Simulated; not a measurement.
# SbPd: elastic constants

Aim: for SbPd, tighten the relaxation for response calculations and get the elastic tensor.

Computed with an electronic-structure code (DFT PBE, scalar-relativistic, plane waves, PAW, unless a step's input says otherwise).

**The experiment to reproduce.**

A printed reference work, data compilation reports, for a bulk crystal of SbPd: lattice constant a 4.078 Å; lattice constant c 5.593 Å.

The runs below are set against these values where they give the same quantity.

## (1) The starting structure

It takes space group P6_3/mmc (No. 194, hexagonal). The conventional cell has a = 4.145 Å, b = 4.145 Å, c = 5.684 Å, α = 90.00°, β = 90.00°, γ = 120.00°. Sb (site symmetry -6m2) has 6 Pd at 2.78 Å as nearest neighbours. Pd (site symmetry -3m) has 6 Sb at 2.78 Å and 2 Pd at 2.84 Å as nearest neighbours.

Coordinates:

```cif
data_structure
_symmetry_space_group_name_H-M 'P 1'
_symmetry_Int_Tables_number 1
_cell_length_a 4.1452
_cell_length_b 4.1452
_cell_length_c 5.6843
_cell_angle_alpha 90.000
_cell_angle_beta 90.000
_cell_angle_gamma 120.000
_cell_volume 84.59
loop_
_atom_site_label
_atom_site_type_symbol
_atom_site_fract_x
_atom_site_fract_y
_atom_site_fract_z
_atom_site_occupancy
Sb1 Sb 0.33333 0.66667 0.25000 1
Sb2 Sb 0.66667 0.33333 0.75000 1
Pd1 Pd 0.00000 0.00000 0.00000 1
Pd2 Pd 0.00000 0.00000 0.50000 1
```

This cell was relaxed beforehand with the same method: volume 21.15 Å³/atom, gap on the mesh none (metal).

## (2) A stricter relaxation, with the smearing for a metal

Response functions are second derivatives at a minimum, so forces and stress are first brought close to zero on the mesh and occupations that the response runs use.

The input, input.yaml:

```yaml
crystal:
  lattice:
    - [4.1452215416, 0.0, 0.0]
    - [-2.0726107708, 3.5898671593, 0.0]
    - [0.0, 0.0, 5.6842818788]
  atoms:
    - { symbol: Sb, position: [0.3333333333, 0.6666666667, 0.25] }
    - { symbol: Sb, position: [0.6666666667, 0.3333333333, 0.75] }
    - { symbol: Pd, position: [0.0, 0.0, 0.0] }
    - { symbol: Pd, position: [0.0, 0.0, 0.5] }
basis:
  ecutwfc: 420
kpoints:
  mp_grid: { grid: [12, 12, 8] }
hamiltonian:
  xc: pbe
scf:
  occupations: { method: fermi_dirac, width: 0.15 }
output:
  forces: true
  stress: true
  eigenvalues: true
relax:
  adjacent_minimum: "off"
  f_tol: 0.001
  max_steps: 60
  cell: { stress_tol: 0.01 }
```

Started as:

```
$ dft run input.yaml --threads 2 --pin off --max-ram 5120MiB --backend cpu --events-out ev --progress --plain --runs-dir out
```

The program printed:

```text
Warning: RAYON_NUM_THREADS=2 ignored (pool sized by the plan → 2); use --threads N
band count auto-derived: 41 (N_el = 66.0; filled up to band 33; 40 by the electrons, moments and atoms)
Engine: dft, aarch64-unknown-linux-gnu
Pseudopotentials: kind: paw
Pseudopotential: Sb, paw, valence charge 15, recommended cutoff 420 eV (normal), Sb.paw
Pseudopotential: Pd, paw, valence charge 18, recommended cutoff 420 eV (normal), Pd.paw
Functional definition: PBE
  parameter kappa = 0.804
  parameter beta = 0.06672455060314922
  exchange = pbe_x(kappa = kappa, mu = beta*pi^2/3)
  correlation = pbe_c(beta = beta)
Crystal: 4 atoms, lattice volume = 84.587 Å³
Basis set: ecut = 420 eV, 1639 PW (Γ), exchange–correlation on 60×60×80 points (8 copies of the dense FFT grid, shifted against one another)
Bands: 41, of which v1, the nominal top of the filled ones, is band 33 counted from 1 (32 counted from 0)
Symmetry: 24 space group operations
Space group: P63/mmc (ITA 194), of the structure as read, at distance tolerance 4.4e-5 Å
k-points: 95 of 1152
Non-local potential: Sb, projectors of the file, l = 0: 2, l = 1: 2, l = 2: 2, l = 3: 2
Non-local potential: Pd, projectors of the file, l = 0: 2, l = 1: 2, l = 2: 2, l = 3: 1
PAW form: soft (Blöchl's): semilocal exchange-correlation on the pseudo side does not see the compensation charge
PAW one-centre angular grid: Sb, 590 points (default); XC on 64 Gauss nodes
PAW one-centre angular grid: Pd, 590 points (default); XC on 64 Gauss nodes
Initial density: superposition of atomic densities (neutral atoms: chi_scale 0, normalization atom), corrected by the library's trained network
Initial wavefunctions: pseudopotential atomic-orbital guess
Functional: x = pbe(κ = 0.804, μ = 0.2195149727645171), c = pbe(β = 0.06672455060314922)
SCF iter   1: F=—  HF=-26916.448460 eV  |F-HF|=—  |Δ(HF+E_count)|=         —  Δρ=1.63e-3  dr2=8.33e-4  ethr=1.77e-3  ⟨swp⟩=7.1  Hψ=16186  notcnv=0  defer=27
preconditioner: auto → LDOS  [metal: Δε(μ)=0.042 eV  Ē_g=8.753 eV  σ=0.150 eV  W_gap=0.07  n_scr=22 (ndim 8)  ℏωp=22.1 eV  f_vac=0.016  D(μ)=1.92/eV (n_scr^D=8)  β→1.0]
SCF iter   2: F=—  HF=-26916.450072 eV  |F-HF|=—  |Δ(HF+E_count)|=   1.61e-3  Δρ=7.62e-4  dr2=4.05e-4  ethr=1.26e-6  ⟨swp⟩=2.5  Hψ=7822  notcnv=0  defer=27
SCF iter   3: F=—  HF=-26916.449926 eV  |F-HF|=—  |Δ(HF+E_count)|=   1.46e-4  Δρ=2.22e-4  dr2=3.87e-5  ethr=6.14e-7  ⟨swp⟩=2.0  Hψ=6768  notcnv=0  defer=27
SCF iter   4: F=—  HF=-26916.449940 eV  |F-HF|=—  |Δ(HF+E_count)|=   1.47e-5  Δρ=3.50e-5  dr2=5.55e-7  ethr=5.87e-8  ⟨swp⟩=2.0  Hψ=5013  notcnv=0  defer=27
SCF iter   5: F=—  HF=-26916.449941 eV  |F-HF|=—  |Δ(HF+E_count)|=   2.93e-7  Δρ=1.44e-5  dr2=1.63e-7  ethr=8.41e-10  ⟨swp⟩=2.0  Hψ=6271  notcnv=0  defer=27
SCF iter   6: F=-26916.449941 eV  HF=-26916.449941 eV  |F-HF|=1.30e-9  |Δ(HF+E_count)|=   4.00e-8  Δρ=1.70e-6  dr2=1.58e-9  ethr=1.52e-10  ⟨swp⟩=8.3  Hψ=15270  notcnv=0
SCF 1 converged in 6 iterations: F = -26916.449941 eV  dr2 = 1.58e-9
relax step   1: F+E_penalty+E_count = -26916.44994066 eV  Δ(F+E_penalty+E_count) = +0.000e0 eV  max|allowed force component| = 1.272e-17 eV/Å  Δτ_max = 0.0000 Å  P = +0.128 GPa  Ω = 84.587 Å³  (6 SCF iters, dr2 threshold 1.00e-7 eV, accepted)
Crystal: 4 atoms, lattice volume = 84.848 Å³
Basis set: ecut = 420 eV, 1645 PW (Γ), exchange–correlation on 60×60×80 points (8 copies of the dense FFT grid, shifted against one another)
Initial density: handed on by an earlier stage of this run
Initial wavefunctions: those handed on with the density
iter 1 solved again at ethr=6.18e-7 eV; its pass at ethr=3.10e-3 eV (dr2=4.08e-4 eV) is discarded
SCF iter   1: F=—  HF=-26916.450062 eV  |F-HF|=—  |Δ(HF+E_count)|=         —  Δρ=6.00e-4  dr2=3.92e-4  ethr=6.18e-7  ⟨swp⟩=2.7  Hψ=17171  notcnv=0
preconditioner: auto → LDOS  [metal: Δε(μ)=0.018 eV  Ē_g=8.732 eV  σ=0.150 eV  W_gap=0.03  n_scr=22 (ndim 8)  ℏωp=22.1 eV  f_vac=0.015  D(μ)=1.94/eV (n_scr^D=8)  β→1.0]
SCF iter   2: F=—  HF=-26916.450001 eV  |F-HF|=—  |Δ(HF+E_count)|=   6.15e-5  Δρ=2.92e-4  dr2=6.38e-5  ethr=5.94e-7  ⟨swp⟩=2.0  Hψ=5064  notcnv=0
SCF iter   3: F=—  HF=-26916.450004 eV  |F-HF|=—  |Δ(HF+E_count)|=   3.28e-6  Δρ=1.21e-4  dr2=1.15e-5  ethr=9.66e-8  ⟨swp⟩=2.0  Hψ=7035  notcnv=0
SCF iter   4: F=—  HF=-26916.450002 eV  |F-HF|=—  |Δ(HF+E_count)|=   2.46e-6  Δρ=2.63e-5  dr2=5.75e-7  ethr=1.75e-8  ⟨swp⟩=2.1  Hψ=4862  notcnv=0
SCF iter   5: F=-26916.450002 eV  HF=-26916.450002 eV  |F-HF|=4.45e-9  |Δ(HF+E_count)|=   1.02e-7  Δρ=3.03e-6  dr2=5.84e-9  ethr=1.95e-10  ⟨swp⟩=6.0  Hψ=14657  notcnv=0
SCF 2 converged in 5 iterations: F = -26916.450002 eV  dr2 = 5.84e-9
relax step   2: F+E_penalty+E_count = -26916.45000166 eV  Δ(F+E_penalty+E_count) = -6.100e-5 eV  max|allowed force component| = 3.701e-17 eV/Å  Δτ_max = 0.0000 Å  P = -0.187 GPa  Ω = 84.848 Å³  energy of the carried Pulay correction = -9.868e-5 eV  (5 SCF iters, dr2 threshold 1.29e-7 eV, accepted)
Crystal: 4 atoms, lattice volume = 84.670 Å³
iter 1 solved again at ethr=1.75e-7 eV; its pass at ethr=3.10e-3 eV (dr2=1.15e-4 eV) is discarded
SCF iter   1: F=—  HF=-26916.450164 eV  |F-HF|=—  |Δ(HF+E_count)|=         —  Δρ=2.99e-4  dr2=1.31e-4  ethr=1.75e-7  ⟨swp⟩=2.1  Hψ=16746  notcnv=0
preconditioner: auto → LDOS  [metal: Δε(μ)=0.020 eV  Ē_g=8.741 eV  σ=0.150 eV  W_gap=0.03  n_scr=22 (ndim 8)  ℏωp=22.1 eV  f_vac=0.015  D(μ)=1.95/eV (n_scr^D=8)  β→1.0]
SCF iter   2: F=—  HF=-26916.450156 eV  |F-HF|=—  |Δ(HF+E_count)|=   8.24e-6  Δρ=1.94e-4  dr2=2.95e-5  ethr=1.75e-7  ⟨swp⟩=2.0  Hψ=5107  notcnv=0
SCF iter   3: F=—  HF=-26916.450157 eV  |F-HF|=—  |Δ(HF+E_count)|=   6.97e-7  Δρ=5.38e-5  dr2=2.46e-6  ethr=4.47e-8  ⟨swp⟩=2.0  Hψ=6839  notcnv=0
SCF iter   4: F=-26916.450156 eV  HF=-26916.450156 eV  |F-HF|=4.46e-8  |Δ(HF+E_count)|=   5.26e-7  Δρ=7.40e-6  dr2=5.12e-8  ethr=1.50e-10  ⟨swp⟩=4.1  Hψ=16195  notcnv=0
SCF 3 converged in 4 iterations: F = -26916.450156 eV  dr2 = 5.12e-8
relax step   3: F+E_penalty+E_count = -26916.45015608 eV  Δ(F+E_penalty+E_count) = -1.544e-4 eV  max|allowed force component| = 4.973e-17 eV/Å  Δτ_max = 0.0000 Å  P = +0.029 GPa  Ω = 84.670 Å³  energy of the carried Pulay correction = -3.318e-5 eV  (4 SCF iters, dr2 threshold 9.88e-8 eV, accepted)
Crystal: 4 atoms, lattice volume = 84.693 Å³
iter 1 solved again at ethr=3.67e-9 eV; its pass at ethr=3.10e-3 eV (dr2=2.42e-6 eV) is discarded
SCF iter   1: F=—  HF=-26916.450137 eV  |F-HF|=—  |Δ(HF+E_count)|=         —  Δρ=4.94e-5  dr2=1.59e-6  ethr=3.67e-9  ⟨swp⟩=3.0  Hψ=17716  notcnv=0
preconditioner: auto → LDOS  [metal: Δε(μ)=0.018 eV  Ē_g=8.741 eV  σ=0.150 eV  W_gap=0.03  n_scr=22 (ndim 8)  ℏωp=22.1 eV  f_vac=0.015  D(μ)=1.94/eV (n_scr^D=8)  β→1.0]
SCF iter   2: F=—  HF=-26916.450152 eV  |F-HF|=—  |Δ(HF+E_count)|=   1.51e-5  Δρ=2.20e-5  dr2=3.77e-7  ethr=2.41e-9  ⟨swp⟩=2.0  Hψ=5074  notcnv=0
SCF iter   3: F=—  HF=-26916.450152 eV  |F-HF|=—  |Δ(HF+E_count)|=   6.68e-8  Δρ=7.11e-6  dr2=3.88e-8  ethr=5.70e-10  ⟨swp⟩=2.1  Hψ=6799  notcnv=0
SCF iter   4: F=-26916.450152 eV  HF=-26916.450152 eV  |F-HF|=7.28e-10  |Δ(HF+E_count)|=   8.86e-9  Δρ=1.14e-6  dr2=9.26e-10  ethr=9.61e-12  ⟨swp⟩=4.7  Hψ=12627  notcnv=0
SCF 4 converged in 4 iterations: F = -26916.450152 eV  dr2 = 9.26e-10
relax step   4: F+E_penalty+E_count = -26916.45015207 eV  Δ(F+E_penalty+E_count) = +4.004e-6 eV  max|allowed force component| = 3.932e-17 eV/Å  Δτ_max = 0.0000 Å  P = -0.000 GPa  Ω = 84.693 Å³  energy of the carried Pulay correction = -4.170e-5 eV  (4 SCF iters, dr2 threshold 6.34e-9 eV, accepted)
Initial wavefunctions: pseudopotential atomic-orbital guess (no wavefunctions were taken with the density)
iter 1 solved again at ethr=1.05e-7 eV; its pass at ethr=3.10e-3 eV (dr2=6.91e-5 eV) is discarded
SCF iter   1: F=—  HF=-26916.450175 eV  |F-HF|=—  |Δ(HF+E_count)|=         —  Δρ=2.95e-5  dr2=1.93e-8  ethr=1.05e-7  ⟨swp⟩=3.3  Hψ=25565  notcnv=0
eigensolver tolerance schedule: the retry pair's looser diagonalisation over-reported the residual by 3586.02 of it (diagonalisation noise at 0.14 of the residual, at the tolerance the schedule requests for it); recorded, not acted on — ethr = c·dr2/N_el stays at c = 1.0e-1
preconditioner: auto → LDOS  [metal: Δε(μ)=0.019 eV  Ē_g=8.741 eV  σ=0.150 eV  W_gap=0.03  n_scr=22 (ndim 8)  ℏωp=22.1 eV  f_vac=0.015  D(μ)=1.94/eV (n_scr^D=8)  β→1.0]
SCF iter   2: F=—  HF=-26916.450196 eV  |F-HF|=—  |Δ(HF+E_count)|=   2.17e-5  Δρ=1.58e-6  dr2=7.40e-10  ethr=2.92e-11  ⟨swp⟩=2.9  Hψ=7630  notcnv=0
SCF iter   3: F=—  HF=-26916.450196 eV  |F-HF|=—  |Δ(HF+E_count)|=  2.04e-10  Δρ=4.54e-7  dr2=8.91e-11  ethr=1.12e-12  ⟨swp⟩=2.0  Hψ=7054  notcnv=0
SCF iter   4: F=—  HF=-26916.450196 eV  |F-HF|=—  |Δ(HF+E_count)|=  3.64e-12  Δρ=8.22e-8  dr2=3.82e-12  ethr=1.00e-12  ⟨swp⟩=1.0  Hψ=3895  notcnv=0
SCF iter   5: F=-26916.450196 eV  HF=-26916.450196 eV  |F-HF|=0.00e0  |Δ(HF+E_count)|=  3.64e-12  Δρ=4.58e-8  dr2=1.57e-12  ethr=1.00e-12  ⟨swp⟩=6.5  Hψ=16992  notcnv=0
SCF 5 converged in 5 iterations: F = -26916.450196 eV  dr2 = 1.57e-12
relax step   5: F+E_penalty+E_count = -26916.45019637 eV  Δ(F+E_penalty+E_count) = -4.430e-5 eV  max|allowed force component| = 5.435e-17 eV/Å  Δτ_max = 0.0000 Å  P = -0.001 GPa  Ω = 84.693 Å³  stress off target by 2.10e-3 GPa  SCF on the basis re-selected at this cell (its energy is not comparable with the rows above)  (5 SCF iters)
basis re-selected at this cell: Δ(F+E_penalty+E_count) = -4.430e-5 eV, ΔP = -0.001 GPa vs the last step (what re-selecting the basis moved, of the pressure what is left beyond the Pulay correction that the steps carried, after the strain that the cell walked since its last selection, with what the two solves' SCF thresholds leave and, on support functions, any second-order correction that the steps lacked; it is no measure of the basis error at this ecutwfc). This SCF's stress stands 2.10e-3 GPa from its target on what of the cell is left free (relax.cell.stress_tol is 1.00e-2 GPa) and its largest allowed force component is 5.44e-17 eV/Å (relax.f_tol is 1.00e-3 eV/Å): within both
SCF converged after 5 iterations
Free energy (F): -26916.450196 eV
Harris-Foulkes:  -26916.450196 eV  (|F-HF|=0.00e0)
Internal energy: -26916.305191 eV  (E = F + TS)
E sigma→0 (E₀):  -26916.377693 eV
Entropy (-TS):   -0.145006 eV (-36.251 meV/atom)
Fermi energy:    14.345131 eV
--- Per-component energies (eV) ---
  E_band       = -704.360364
  E_kinetic    = 1443.855287
  E_local      = -7511.751271  (includes V_loc(G=0)·N_el)
  E_nonlocal   = 1160.458702
  E_hartree    = 3236.746562
  E_xc         = -615.199840
  E_vxc        = -617.200985  (∫ρ·V_xc dr)
  E_paw        = -16654.399631  (= ΣΔE_a)
  E_vpaw       = -1653.215503  (= ΣTr[D̂ρ^β])
  E_aug_tail   = 0.000392  (compensation charges beyond the density's cutoff)
  E_ewald      = -7976.015391
  E_smearing   = -0.145006  (= −TS)
  E_closure    = -0.000000  (closes the sum)
  Σ components = -26916.450196   (vs F -26916.450196, Δ=0.00e0)
--- Forces (eV/Å), atoms counted from 1 ---
  atom   1  Sb    -0.00000000    -0.00000000    -0.00000000
  atom   2  Sb     0.00000000     0.00000000     0.00000000
  atom   3  Pd    -0.00000000    -0.00000000    -0.00000000
  atom   4  Pd     0.00000000     0.00000000     0.00000000
  max |Σ_I F_I| component: 1.39e-17 eV/Å
--- Stress (GPa, compression-positive) ---
       -0.000474       0.000000       0.000000
        0.000000      -0.000474      -0.000000
        0.000000      -0.000000      -0.002097
  P = ⅓ Tr σ = -0.0010 GPa (-0.010 kbar)
--- Band table (eV; the first three rows and the last of 95) ---
  k-point 0: bands = ["-70.3839", "-70.3716", "-36.1948", "-36.1399", "-36.1399", "-36.1246", "-36.1246", "-36.0346", "-14.8840", "-14.8840", "-14.8688", "-14.8664", "-14.8621", "-14.8621", "-14.8585", "-14.8585", "-14.8570", "-14.8570", "2.6165", "5.7309", "8.5611", "9.4233", "9.4233", "9.8873", "10.7186", "10.7186", "11.1871", "11.1871", "12.1445", "12.1445", "14.2437", "14.9225", "14.9225", "16.8975", "17.3364", "17.3364", "17.5055", "19.3895", "20.3146", "20.3146", "22.8838"]
  k-point 1: bands = ["-70.3834", "-70.3721", "-36.1888", "-36.1393", "-36.1393", "-36.1251", "-36.1251", "-36.0408", "-14.8832", "-14.8832", "-14.8687", "-14.8665", "-14.8630", "-14.8630", "-14.8584", "-14.8584", "-14.8570", "-14.8570", "2.6861", "5.4567", "8.8867", "9.4752", "9.4752", "9.9576", "10.7562", "10.7562", "11.1036", "11.1036", "12.0350", "12.0350", "14.0860", "15.0990", "15.0990", "16.4540", "17.2955", "17.2955", "17.6932", "19.7005", "20.3198", "20.3198", "22.5328"]
  k-point 2: bands = ["-70.3821", "-70.3734", "-36.1716", "-36.1377", "-36.1377", "-36.1268", "-36.1268", "-36.0583", "-14.8809", "-14.8809", "-14.8684", "-14.8667", "-14.8656", "-14.8656", "-14.8582", "-14.8582", "-14.8569", "-14.8569", "2.8930", "4.8763", "9.5840", "9.6279", "9.6279", "10.1504", "10.8660", "10.8660", "10.8693", "10.8693", "11.7898", "11.7898", "13.7488", "15.5299", "15.5299", "15.5394", "17.1632", "17.1632", "18.1839", "20.1956", "20.3594", "20.3594", "21.8641"]
  k-point 94: bands = ["-70.3777", "-70.3777", "-36.1337", "-36.1337", "-36.1334", "-36.1334", "-36.1149", "-36.1149", "-14.8779", "-14.8779", "-14.8720", "-14.8720", "-14.8568", "-14.8568", "-14.8567", "-14.8567", "-14.8558", "-14.8558", "4.8846", "4.8846", "9.2945", "9.2945", "10.0722", "10.0722", "10.4085", "10.4085", "11.3621", "11.3621", "11.3922", "11.3922", "12.2453", "12.2453", "12.6942", "12.6942", "17.9886", "17.9886", "20.6677", "20.6677", "21.2291", "21.2291", "23.1034"]
--- Relaxed structure (4 steps of the walk, 4 accepted, 1 SCFs on fresh bases) ---
  F+E_penalty+E_count = -26916.45019637 eV   max|allowed force component| = 5.435e-17 eV/Å   (the final SCF, on the basis selected at the relaxed cell)
  cell:  # Å, volume = 84.6935 Å³
    - [4.152496063839886, 1.9399165378864786e-33, -7.880910935163818e-34]
    - [-2.076248031919943, 3.596167080400229, 6.040476721370969e-34]
    - [-1.0806978292443074e-33, 3.3252240899824848e-34, 5.671538207056979]
  atoms:
    - { symbol: Sb, position: [0.3333333333333333, 0.6666666666666667, 0.25] }
    - { symbol: Sb, position: [0.6666666666666667, 0.3333333333333333, 0.75] }
    - { symbol: Pd, position: [-2.8416679605005217e-34, 1.5738454369053548e-34, 2.647005903532301e-37] }
    - { symbol: Pd, position: [-2.7815456383649852e-34, 1.5682569932767516e-34, 0.5] }
```

Run time: 43 s. Hardware: 2 threads of an Arm CPU, shared host; peak memory 0.53 GiB.

Step by step:

```
step  energy from step 1 (eV/cell)  largest force component (eV/Å)  pressure (GPa)  volume (Å³)
   1                        0.0000                          0.0000            0.13        84.59
   2                       -0.0001                          0.0000           -0.19        84.85
   3                       -0.0002                          0.0000            0.03        84.67
   4                       -0.0002                          0.0000            0.00        84.69
   5                       -0.0003                          0.0000            0.00        84.69
```

Step 1 is the start. Step 5 repeats the geometry before it on a plane-wave basis chosen anew for that cell, so its energy need not be comparable with the rows above.

|  | before | after | change |
| --- | --- | --- | --- |
| a (Å) | 4.145 | 4.152 | +0.2 % |
| b (Å) | 4.145 | 4.152 | +0.2 % |
| c (Å) | 5.684 | 5.672 | -0.2 % |
| volume (Å³/atom) | 21.15 | 21.17 | +0.1 % |
| shortest distance (Å) | 2.783 | 2.785 | +0.1 % |
| space group (0.01 Å) | P6_3/mmc | P6_3/mmc | same |

Forces and stress were held to the start's 24 operations: a distortion of lower symmetry was not tested.

(Continued in part 2 of 2.)
